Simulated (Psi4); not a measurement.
# CH3F (SMILES CF): M06-2X/cc-pVDZ (ints tolerance 1e-10, sweep point 5)

What is the vertical singlet–triplet gap of CH3F at M06-2X/cc-pVDZ (ints tolerance 1e-10, sweep point 5)? The job is set up through a Python script.

The calculation is run with Psi4 1.11.

4 further runs of the same task are left out: 4 set aside as unsound or not needed.

**Experimental background.**

The species is fluoromethane, a symmetric top of C₃ᵥ symmetry, and most of the values are compiled ones from reference works. The compiled geometry has a C–F bond of 1.383 Å, a C–H bond of 1.100 Å and an H–C–H angle of 110.6° [6]; a rounded C–F length of 139 pm is also tabulated [10]. Hard X-ray diffraction on the fluid near and above its critical point gave a C–F distance of 1.416 ± 0.008 Å, independent of density [9]. This distance, called an equilibrium one in the source, comes from a Debye-equation fit with a separate displacement parameter [9]. It exceeds the compiled 1.383 Å by 0.033 Å, about four times its stated uncertainty, and is unusually long for this molecule, so it is a poor reference for the free-molecule geometry. The rotational constant B, perpendicular to the symmetry axis, is 25536.12 MHz [8]. An older microwave value of 0.851204 cm⁻¹ [7] is about 0.07% lower on conversion; the former is preferred because it matches the well-established ground-state constant.

The C–F stretch ν₃ of the isolated monomer lies at 1048.6 cm⁻¹ in the infrared [13]. An older compiled value puts the CH₃ deformation ν₂ at 1468 cm⁻¹ [14], but this figure is closer to the degenerate deformation ν₅, which lies slightly above ν₂, so the assignment is doubtful. The electric dipole moment is given as 6.19 × 10⁻³⁰ C m [1], 1.85 D [2] and 1.858 D [3], which agree to within 0.01 D. The mean static polarisability, from the dielectric constant, is 3.30 × 10⁻⁴⁰ C² m² J⁻¹ [1].

Photoelectron spectroscopy gives an adiabatic ionisation energy of 12.54 eV and a vertical one of 13.05 eV for the 2e orbital [4]; another compilation has 12.47 eV for the first ionisation energy [5]. The vertical value is the one to set beside a calculation at the fixed geometry of the neutral molecule. Core-level binding energies from X-ray photoelectron spectroscopy are 293.6 ± 0.2 eV for C 1s and 692.4 ± 0.2 eV for F 1s [11]. The proton affinity is 598.9 kJ/mol [12], and the C–F bond strength, for dissociation into CH₃ and F, is 460 kJ/mol [10]. Relative to a static calculation, anharmonicity lowers the C–F stretch by roughly 20–30 cm⁻¹, zero-point energy lowers the bond strength by roughly 25 kJ/mol, and the dielectric polarisability includes a positive vibrational part beyond the electronic one.

The compiled ¹H NMR shifts of the methyl protons are 4.26 ppm [18], 4.3 ppm [17] and 4.5 ppm [16], and the geminal ²J(H–H) coupling is −9.6 Hz [15]; these are suited only to coarse comparison.

Sources

[1] a printed reference work, on molecular polarisabilities and hyperpolarisabilities of small molecules
[2] a printed reference work, on gas-phase electric dipole moments of small molecules
[3] a printed reference work, on permittivity and dipole moments of gases
[4] a printed reference work, on ionization energies of small gas-phase molecules
[5] a printed reference work, on gas-phase proton affinities and ionisation energies
[6] a printed reference work, on calculated and experimental geometries of small molecules
[7] a printed reference work, on microwave rotational spectroscopy of symmetric top molecules
[8] a printed reference work, on rotational energy levels of symmetric rotor molecules
[9] "The structure of fluid trifluoromethane and methylfluoride" (2000, arXiv:cond-mat/0006157)
[10] a printed reference work, on naming, properties and preparation of alkyl halides
[11] a printed reference work, on core-level binding energies of small gas molecules
[12] a printed reference work, on gas-phase proton affinities of small molecules
[13] a printed reference work, on infrared predissociation spectroscopy of size-selected molecular clusters
[14] a printed reference work, on photoelectron spectra of fluoromethanes and halogenated ethane
[15] a printed reference work, on geminal proton coupling constants in NMR spectroscopy
[16] a printed reference work, on proton NMR chemical shifts of organic groups
[17] a printed reference work, on proton NMR shifts, units and azeotrope tables
[18] a printed reference work, on proton NMR chemical shifts and substituent effects

This is context; the session makes no direct comparison.

### 1 The structure to begin with

CH3F: 5 atoms, total charge 0, spin state singlet. SMILES: `CF`. The coordinates come from a PBE0-D4/def2-TZVP relaxation.

Bond lengths: C1–F2 1.376 Å, C1–H3 1.092 Å, C1–H4 1.092 Å, C1–H5 1.092 Å. Angles: F2–C1–H3 109.1°, F2–C1–H4 109.1°, F2–C1–H5 109.1°, H3–C1–H4 109.9°, H3–C1–H5 109.9°, H4–C1–H5 109.9°.

### 2 The energy at M06-2X/cc-pVDZ (ints tolerance 1e-10, sweep point 5)

File ch3f.py:

```python
import psi4

psi4.set_memory(1600000000)
psi4.set_num_threads(1)
psi4.core.set_output_file('output.dat', False)

geom = psi4.geometry("""
0 1
C     -0.050700     0.032900     0.007800
F      1.094100    -0.710500    -0.168600
H     -0.918700    -0.626900    -0.058000
H     -0.104800     0.796000    -0.772000
H     -0.019800     0.508500     0.990700
symmetry c1
""")

psi4.set_options({
    'puream': True,
    'scf_type': 'direct',
    'dft_radial_points': 99,
    'dft_spherical_points': 590,
    'ints_tolerance': 1e-10,
    'maxiter': 60,
})

e, wfn = psi4.energy('m06-2x/cc-pVDZ', return_wfn=True)
print('E =', round(e, 9))
```

Run with:

```sh
$ python ch3f.py
```

output.dat:

```text
[...]
  Running in c1 symmetry.
[...]
  Nuclear repulsion =   37.451250055602642
[...]
  Multiplicity = 1
[...]
  Nalpha       = 9
  Nbeta        = 9
[...]
    Number of basis functions: 43
[...]
   @DF-RKS iter   1:  -139.63857762858564   -3.95287e-01   6.95951e-03 DIIS/ADIIS
[...]
   @RKS iter  10:  -139.68314672709823   -1.07590e-09   4.56247e-07 DIIS
[...]
    Orbital Energies [Eh]
    ---------------------
    Doubly Occupied:
       1A    -25.223505     2A    -10.614128     3A     -1.322165
       4A     -0.790397     5A     -0.558919     6A     -0.558904
       7A     -0.554849     8A     -0.412163     9A     -0.412148
[...]
  @RKS Final Energy:  -139.68314672709823
   => Energetics <=
    Nuclear Repulsion Energy =             37.4512500556026424
    One-Electron Energy =                -266.6456024946180037
    Two-Electron Energy =                  97.6635476611087654
    DFT Exchange-Correlation Energy =      -8.1523419491916602
    Empirical Dispersion Energy =           0.0000000000000000
    VV10 Nonlocal Energy =                  0.0000000000000000
    Total Energy =                       -139.6831467270982330
[...]
 Multipole Moments:
 ------------------------------------------------------------------------------------
     Multipole            Electronic (a.u.)      Nuclear  (a.u.)        Total (a.u.)
 ------------------------------------------------------------------------------------
 L = 1.  Multiply by 2.5417464519 to convert [e a0] to [Debye]
 Dipole X            :          2.4750116           -3.0609235           -0.5859119
 Dipole Y            :         -1.6073760            1.9878344            0.3804584
 Dipole Z            :         -0.3813492            0.4716312            0.0902820
 Magnitude           :                                                    0.7044091
[...]
```

Standard output:

```text
E = -139.683146727
```

Run time: 13 s. Hardware: 1 thread of Intel Xeon Platinum 8259CL at 2.50GHz (Skylake/Cascade Lake), shared host; peak memory 1.1 GiB.

### 3 The triplet at the same level

File ch3f.py:

```python
import psi4

psi4.set_memory('1600 MB')
psi4.set_num_threads(1)
psi4.core.set_output_file('run.log', False)

mol = psi4.geometry("""
0 3
C     -0.050700     0.032900     0.007800
F      1.094100    -0.710500    -0.168600
H     -0.918700    -0.626900    -0.058000
H     -0.104800     0.796000    -0.772000
H     -0.019800     0.508500     0.990700
units angstrom
symmetry c1
""")

psi4.set_options({
    'reference': 'uks',
    'puream': True,
    'scf_type': 'direct',
    'dft_radial_points': 99,
    'dft_spherical_points': 590,
    'ints_tolerance': 1e-10,
    'maxiter': 150,
})

result, w = psi4.energy('m06-2x/cc-pVDZ', molecule=mol, return_wfn=True)
print(f'total energy {result:.8f} hartree = {result * 27.211386:.5f} eV')
for k, v in sorted(psi4.core.scalar_variables().items()):
    print(f'{k:45s} {v:18.10f}')
```

Run with:

```sh
$ python ch3f.py
```

run.log:

```text
[...]
  Running in c1 symmetry.
[...]
  Nuclear repulsion =   37.451250055602642
[...]
  Multiplicity = 3
[...]
  Nalpha       = 10
  Nbeta        = 8
[...]
    Number of basis functions: 43
[...]
   @DF-UKS iter   1:  -139.24365643020283   -3.66028e-04   8.00564e-03 ADIIS/DIIS
[...]
   @UKS iter  53:  -139.30935920391732   -4.79224e-09   9.50261e-07 DIIS
[...]
   @S^2 Observed:                2.005340452E+00
[...]
    Orbital Energies [Eh]
    ---------------------
    Alpha Occupied:
       1A    -25.345118     2A    -10.606631     3A     -1.440001
       4A     -0.837590     5A     -0.664448     6A     -0.646975
       7A     -0.622848     8A     -0.491928     9A     -0.456204
      10A     -0.044457
    Alpha Virtual:
      11A      0.121182    12A      0.169804    13A      0.179118
      14A      0.451059    15A      0.464360    16A      0.501467
      17A      0.646190    18A      0.671440    19A      0.673937
      20A      0.939237    21A      0.946404    22A      0.954265
      23A      1.159223    24A      1.288938    25A      1.318682
[...]
  @UKS Final Energy:  -139.30935920391732
   => Energetics <=
    Nuclear Repulsion Energy =             37.4512500556026424
    One-Electron Energy =                -265.4728461000253787
    Two-Electron Energy =                  96.8161700445341040
    DFT Exchange-Correlation Energy =      -8.1039332040287064
    Empirical Dispersion Energy =           0.0000000000000000
    VV10 Nonlocal Energy =                  0.0000000000000000
    Total Energy =                       -139.3093592039173245
[...]
 Multipole Moments:
 ------------------------------------------------------------------------------------
     Multipole            Electronic (a.u.)      Nuclear  (a.u.)        Total (a.u.)
 ------------------------------------------------------------------------------------
 L = 1.  Multiply by 2.5417464519 to convert [e a0] to [Debye]
 Dipole X            :          2.7720303           -3.0609235           -0.2888932
 Dipole Y            :         -1.6992638            1.9878344            0.2885706
 Dipole Z            :         -0.5278227            0.4716312           -0.0561915
 Magnitude           :                                                    0.4121769
[...]
```

Standard output:

```text
total energy -139.30935920 hartree = -3790.80075 eV
CURRENT ENERGY                                   -139.3093592039
CURRENT REFERENCE ENERGY                         -139.3093592039
DD SOLVATION ENERGY                                 0.0000000000
DFT FUNCTIONAL TOTAL ENERGY                      -139.3093592039
DFT TOTAL ENERGY                                 -139.3093592039
DFT VV10 ENERGY                                     0.0000000000
DFT XC ENERGY                                      -8.1039332040
GRID ELECTRONS ALPHA                               10.0000000907
GRID ELECTRONS BETA                                 7.9999999948
GRID ELECTRONS TOTAL                               18.0000000855
NUCLEAR REPULSION ENERGY                           37.4512500556
ONE-ELECTRON ENERGY                              -265.4728461000
PCM POLARIZATION ENERGY                             0.0000000000
PE ENERGY                                           0.0000000000
SCF ITERATION ENERGY                             -139.3093592039
SCF ITERATIONS                                     53.0000000000
SCF TOTAL ENERGY                                 -139.3093592039
TWO-ELECTRON ENERGY                                96.8161700445
XC GRID RADIAL POINTS                              99.0000000000
XC GRID SPHERICAL POINTS                          590.0000000000
XC GRID TOTAL POINTS                           280444.0000000000
```

It took 72 s on 1 thread of Intel Xeon Platinum 8259CL at 2.50GHz (Skylake/Cascade Lake), shared host; peak memory 1.1 GiB.

### 4 Results

Level: M06-2X/cc-pVDZ (ints tolerance 1e-10, sweep point 5).

| quantity | value |
| --- | --- |
| singlet: total energy | -139.68315 Eh |
| singlet: dipole moment | 1.79 D |
| singlet: HOMO energy | -11.22 eV |
| singlet: LUMO energy | 3.12 eV |
| singlet: HOMO–LUMO gap | 14.33 eV |
| triplet: total energy | -139.30936 Eh |
| triplet: dipole moment | 1.05 D |
| triplet: HOMO energy (highest over α and β) | -1.21 eV |
| triplet: ⟨S²⟩ | 2.005 |
| vertical energy of the triplet above the singlet | 10.171 eV |

In words: At this shape the triplet lies 10.17 eV (981 kJ/mol) above the singlet.
